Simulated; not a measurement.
# CO: geometry optimisation, by script

Wanted for CO: a geometry optimisation. SMILES: [C-]#[O+].

Computed with the Python package of the program. Level of theory: CAM-B3LYP/cc-pVDZ.

### 1 The system

Bond lengths: C1–O2 1.128 Å.

The script holds or builds the structure itself.

### 2 Script

opt_co.py

```python
"""Geometry optimisation of CO."""

import itertools

import dft as az
from ase.data import atomic_numbers, covalent_radii
import numpy as np

geometry_ang = [
    ("C", (0.5641, 0.0, 0.0)),
    ("O", (-0.5641, 0.0, 0.0)),
]
system = az.Crystal.molecule()
for symbol, xyz in geometry_ang:
    system = system.atom(symbol, xyz)

job = (
    system.calculation()
    .basis(gaussian="cc-pVDZ")  # the orbital basis, by name
    .functional("cam_b3lyp")
)
symbols = [site.symbol for site in system.cartesian_sites]
start = np.array([site.position_ang for site in system.cartesian_sites], dtype=float)
data = job.relax(force_tolerance=0.01, max_steps=100).run(threads=1).report
end = np.array(data["positions_ang"])

print("reference energy %16.6f eV" % data["reference_energy_ev"])
print("total energy     %16.6f eV" % data["free_energy_ev"])
print("occupied orbitals outside the frozen core (up, down):", data["n_occupied"], " frozen:", data["n_frozen"], " virtual:", data["n_virtual"])

# pairs closer than 1.2 times the sum of covalent radii, before or after
radius = [covalent_radii[atomic_numbers[s]] for s in symbols]
span = lambda where, i, j: np.linalg.norm(where[i] - where[j])
bonded = [(i, j) for i, j in itertools.combinations(range(len(symbols)), 2) if min(span(start, i, j), span(end, i, j)) < 1.2 * (radius[i] + radius[j])]
print("pair        before    after (A)")
for i, j in bonded:
    print(f"{symbols[i]}{i}-{symbols[j]}{j}".ljust(10), f"{span(start, i, j):8.4f} {span(end, i, j):8.4f}")
```

### 3 The input behind the calls

The engine receives this input:

```yaml
crystal:
  periodic: [false, false, false]
  atoms:
    - { symbol: C, position_ang: [0.5641, 0.0, 0.0] }
    - { symbol: O, position_ang: [-0.5641, 0.0, 0.0] }
basis:
  gaussian:
    orbitals: cc-pVDZ
hamiltonian:
  xc: cam_b3lyp
relax:
  f_tol: 0.01
  max_steps: 100
```

### 4 Launch

Launch:

```
python opt_co.py
```

Q: Predict the main results. Wanted: total energy; dipole moment; moves of the relaxation; energy gained; last largest force component.

As calculated:

| quantity | value |
| --- | --- |
| total energy | -3082.4280 eV |
| dipole moment | 0.17 D |
| moves of the relaxation | 1 |
| energy gained | 0.000 eV |
| last largest force component | 0.0085 eV/Å |

In words: The relaxation took 1 move; the largest shift is 0.001 Å. The start was already close to the minimum. Measured dipole moment of CO: 0.112 D (NIST CCCBDB Release 22 (SRD 101), experimental dipoles). This calculation gives 0.17 D (+54.0 %). The end point is the stationary point reached from this start; no frequency run checks that it is a minimum, and the basis set is modest.

**Sources of the measured values.**

The most precise values are for electronically excited states of the gas, and each belongs to one isotopologue and one vibrational level. Term energies are counted from the lowest rovibrational level of $X\,^1\Sigma^+$.

For $^{13}\mathrm{C}^{17}\mathrm{O}$, Fourier-transform emission and vacuum-ultraviolet absorption spectra place the $v=0$ levels of $A\,^1\Pi$, $B\,^1\Sigma^+$ and $C\,^1\Sigma^+$ at $64757.7221 \pm 0.0010$, $86917.1236 \pm 0.0014$ and $91918.9416 \pm 0.0017\ \mathrm{cm^{-1}}$, the errors being one standard deviation of the fit only [3]. The absolute accuracy of the $B$ and $C$ energies is no better than $0.04\ \mathrm{cm^{-1}}$. The energy of $A\,^1\Pi$ between potential minima lies roughly $300\ \mathrm{cm^{-1}}$ above its $v=0$ term value, because the zero-point energy falls on excitation.

For $^{12}\mathrm{C}^{16}\mathrm{O}$, absorption and laser data give $A\,^1\Pi$ levels at $67675.9408 \pm 0.0006$ ($v=2$), $69088.368 \pm 0.018$ ($v=3$) and $70465.956 \pm 0.007\ \mathrm{cm^{-1}}$ ($v=4$) [6]. The successive spacings, $1412.43$ and $1377.59\ \mathrm{cm^{-1}}$, test an anharmonic potential curve rather than a harmonic frequency.

All these $A\,^1\Pi$ energies are deperturbed: the mixing with neighbouring states has been removed in a fit. They therefore compare with a calculation of the uncoupled state, not directly with observed lines. The mixing matters, since $I\,^1\Sigma^-$ ($v=3$) lies at $67696.79 \pm 0.03\ \mathrm{cm^{-1}}$ [6], only $21\ \mathrm{cm^{-1}}$ above $A\,^1\Pi$ ($v=2$).

The rotational constants of $^{13}\mathrm{C}^{17}\mathrm{O}$ include $1.493035 \pm 0.000018$ and $1.472586 \pm 0.000016\ \mathrm{cm^{-1}}$ for deperturbed $A\,^1\Pi$ with $v=0$ and $1$, and $1.8132349 \pm 0.0000093$ and $1.8095821 \pm 0.0000082\ \mathrm{cm^{-1}}$ for the $v=0$ levels of $B\,^1\Sigma^+$ and $C\,^1\Sigma^+$ [3]. They are to be compared with calculated $B_v$, using the masses of this isotopologue, and not with $B_e$.

For $d\,^3\Delta$ ($v=4$) in $^{12}\mathrm{C}^{16}\mathrm{O}$, absorption by gas at 900 K gives a spin-orbit constant of $-16.52 \pm 0.01\ \mathrm{cm^{-1}}$ and a spin-spin constant of $1.15 \pm 0.03\ \mathrm{cm^{-1}}$, from a fit that held the $A\,^1\Pi$ term energies and rotational constants at earlier values [1]. Both are effective parameters of that fit.

Higher up, laser photodissociation of $^{13}\mathrm{C}^{16}\mathrm{O}$ in a supersonic beam gives a band head at $107201.3 \pm 1.5\ \mathrm{cm^{-1}}$ for the $(5p\sigma)\,^1\Sigma^+$ state and an $R(0)$ line at $107291.4 \pm 1.5\ \mathrm{cm^{-1}}$ for $(5p\pi)\,^1\Pi$, both with $v'=0$ [5]. Neither is a vertical excitation energy.

The thermochemical values come from reference works and serve as general checks. At 298 K they are a formation enthalpy of $-110.54\ \mathrm{kJ/mol}$ [2], a combustion enthalpy of $-283.0\ \mathrm{kJ}$ per mole of CO [8] and a dissociation enthalpy of $256.9\ \mathrm{kcal/mol}$ [4], which is not a well depth. The standard entropy is $197.6\ \mathrm{J/(mol\,K)}$ [7].

The stretching band at $2090\ \mathrm{cm^{-1}}$ belongs to $\mathrm{C}^{18}\mathrm{O}$ formed in an electron-irradiated $^{13}\mathrm{C}^{18}\mathrm{O}{:}\mathrm{CS_2}$ ice at 7 K [9]. It is an anharmonic fundamental of a molecule in a solid, and so only an approximate guide to the free one.

Sources

[1] "VUV-synchrotron absorption studies of N$_2$ and CO at 900 K" (2015, arXiv:1501.03195)
[2] a printed reference work, on heat capacity and heats of formation for combustion
[3] "Fourier-transform spectroscopy of $^{13}$C$^{17}$O and deperturbation analysis of the A$^1\Pi$ ($\nu$ = 0 - 3) levels" (2022, arXiv:2204.11466)
[4] a printed reference work, on bond dissociation energies of gaseous molecules
[5] "Strong and selective isotope effect in the vacuum ultraviolet photodissociation branching ratios of carbon monoxide" (2019, doi:10.1038/s41467-019-11086-z)
[6] "Spectroscopy and perturbation analysis of the CO A$^1\Pi-$X$^1\Sigma^+$ (2,0), (3,0) and (4,0) bands" (2015, arXiv:1510.02509)
[7] a printed reference work, on thermochemical and physical properties of inorganic compounds
[8] a printed reference work, on standard thermochemical data of inorganic and organic substances
[9] "Ice origins of OCS and chemistry of CS2-bearing ice mantles" (2024, arXiv:2410.07736)

From NIST CCCBDB Release 22 (SRD 101), experimental dipoles, for the gas of CO: dipole moment 0.112 D.

Run times: of two timed runs behind this (inputs of 2 atoms), the shorter needed 1.4 s of wall time and the longer 2.4 s, on one thread of AMD EPYC 7R43 (Zen 3). The hosts were shared, and the program was a development build.
